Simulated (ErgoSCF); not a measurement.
**C3H4 (allene) at HF/def2-TZVP**

Aim: the vertical ionisation energy of C3H4 (allene) at HF/def2-TZVP, from 2 runs. 

Program for the calculation: ErgoSCF 3.8.

2 further runs of the same task are left out: 2 that didn't finish.

**Experimental background.**

**Q: What is the geometry of the gas-phase molecule?**
A: Electron diffraction combined with infrared data gives equilibrium lengths of 1.3082 ± 0.001 Å for C=C and 1.076 ± 0.003 Å for C–H, with an equilibrium H–C–H angle of 118.2 ± 0.5° [2]. The thermally averaged r_g lengths at room temperature are 1.3129 ± 0.0009 Å and 1.102 ± 0.002 Å [2]. An optimised structure belongs beside the equilibrium set, since vibrational averaging lengthens C–H by 0.026 Å. The zero-point average angle, 118.3 ± 0.3° [2], agrees with the equilibrium one.

**Q: How much energy removes one electron?**
A: A reference work gives an adiabatic ionisation energy of 9.65 eV [4], slightly below the usual value of roughly 9.7 eV.

**Q: What is known of double ionisation?**
A: Electron-pair coincidence spectra of an effusive gas beam, taken with 40.8 and 100 eV photons, place the vertical energy of the first band at about 28.5 eV [3]. With the help of calculations, a substructure at 27.7 eV is assigned to the lowest triplet state of the dication, one at 28.6 eV to the lowest singlet and one at 29.5 eV to the second singlet [3]. Earlier charge-exchange experiments, quoted in the same paper, gave 28.2 ± 0.3 eV for the expected triplet ground state [3]. That agrees with the band as a whole but lies 0.5 eV above the substructure assigned to the triplet.

**Q: Where does triple ionisation begin?**
A: With 100 eV photons, the valence signal rises without structure from a possible onset near 50 eV, uncertain by almost 2 eV [3]. This is a threshold estimate, not a vertical energy.

**Q: Which thermochemical values are available?**
A: Reference works give a formation enthalpy of 191.3 kJ/mol for the ideal gas at 298 K [1] and a gas-phase proton affinity of 186.3 kcal/mol [5]. The latter belongs to an older scale, and later evaluations are about 1 kcal/mol lower.

Sources

[1] a printed reference work, on hydrocarbon photochemistry in outer planet atmospheres
[2] a printed reference work, on gas-phase structures of small organic molecules
[3] "Single photon double and triple ionisation of allene" (2021, arXiv:2108.12671)
[4] a printed reference work, on ionization energies and electron affinities of organic molecules
[5] a printed reference work, on ion-molecule reactions and isomeric ion reactivity

The runs below aren't set against these values.

### Step 1. The molecule

The species is C3H4 (7 atoms), meant as a singlet with charge 0. As SMILES, `C=C=C`. The shape is that of a PBE0-D4/def2-TZVP optimisation.

Bond lengths: C1–C2 1.299 Å, C2–C3 1.299 Å, C1–H4 1.085 Å, C1–H5 1.085 Å, C3–H6 1.085 Å, C3–H7 1.085 Å. Angles: C1–C2–C3 180.0°, C2–C1–H4 121.1°, C2–C1–H5 121.1°, C2–C3–H6 121.1°, C2–C3–H7 121.1°, H4–C1–H5 117.7°, H6–C3–H7 117.7°.

### Step 2. A single-point energy at HF/def2-TZVP

job.ego reads:

```
set_nthreads("env")
scf.output_mulliken_pop = 1
scf.max_number_of_iterations = 120
scf.use_diagonalization = 1
tmpdir = "."
basis = "def2-TZVP"
spin_polarization = 0
molecule_inline
C   -1.97111663   0.62534817  -1.32373425
C    0.00000000   0.00000000   0.00000000
C    1.97109773  -0.62534817   1.32375315
H   -3.67453465  -0.51532831  -1.29304510
H   -1.97024735   2.30616507  -2.49785889
H    3.42953166  -1.83843896   0.54584739
H    2.21526924   0.04756441   3.24503770
EOF
run "HF"
```

The basis set def2-TZVP is read from a file made from the Basis Set Exchange's data (not shown).

Started as:

```bash
$ ergo job.ego
```

Output:

```text
[...]
INSC SCF_general constructor, number of basis functions: 117
[...]
INSC Energy   1 =        -23.06468755942
[...]
INDE E_LUMO =          0.15096981565
[...]
INSC Energy  12 =       -115.90821516638  ( diff     -0.000000000017735 )
[...]
RESC CONVERGED after  12 iterations.
RESC FINAL ENERGY:       -115.90821516638
[...]
INSC SCF: dipole_moment_x [atomic units] =       0.00000232
INSC SCF: dipole_moment_y [atomic units] =      -0.00000364
INSC SCF: dipole_moment_z [atomic units] =      -0.00000293
[...]
```

Wall time 97 s (1 thread of Arm Neoverse V1, shared host); peak memory 0.33 GiB.

### Step 3. The doublet cation

geom.xyz reads:

```xyz
7
C3H4
C     -1.043070     0.330920    -0.700490
C      0.000000     0.000000     0.000000
C      1.043060    -0.330920     0.700500
H     -1.944480    -0.272700    -0.684250
H     -1.042610     1.220370    -1.321810
H      1.814830    -0.972860     0.288850
H      1.172270     0.025170     1.717200
```

ergo.in reads:

```
set_nthreads(1)
molecule "geom.xyz"
scf.use_diagonalization = 1
spin_polarization = 1
basis = "def2-TZVP"
tmpdir = "."
scf.output_mulliken_pop = 1
scf.max_number_of_iterations = 120
charge = 1
run "HF"
```

The basis set def2-TZVP is read from a file made from the Basis Set Exchange's data (not shown).

Started as:

```bash
$ ergo ergo.in
```

Output:

```text
[...]
INSC SCF_general constructor, number of basis functions: 117
[...]
INSC Energy   1 =        -22.79456868824
[...]
INDE E_LUMO =         -0.26673674073
[...]
INSC Energy  34 =       -115.58767021803  ( diff     -0.000000000004690 )
[...]
RESC CONVERGED after  34 iterations.
RESC FINAL ENERGY:       -115.58767021803
RESC FINAL <S2> =          0.80749139679
[...]
INSC SCF: dipole_moment_x [atomic units] =      -0.28952184
INSC SCF: dipole_moment_y [atomic units] =       0.09184575
INSC SCF: dipole_moment_z [atomic units] =      -0.19443277
[...]
```

Wall time 7.5 min (1 thread of Arm Neoverse V1, shared host); peak memory 0.33 GiB.

### Step 4. Results

Level: HF/def2-TZVP.

| quantity | value |
| --- | --- |
| singlet C3H4: total energy | -115.90822 Eh |
| singlet C3H4: dipole moment | 0.00 D |
| doublet cation: total energy | -115.58767 Eh |
| doublet cation: ⟨S²⟩ | 0.807 |
| vertical ionisation energy (to the doublet cation) | 8.722 eV |

Removing an electron at fixed nuclei costs 8.72 eV (842 kJ/mol).
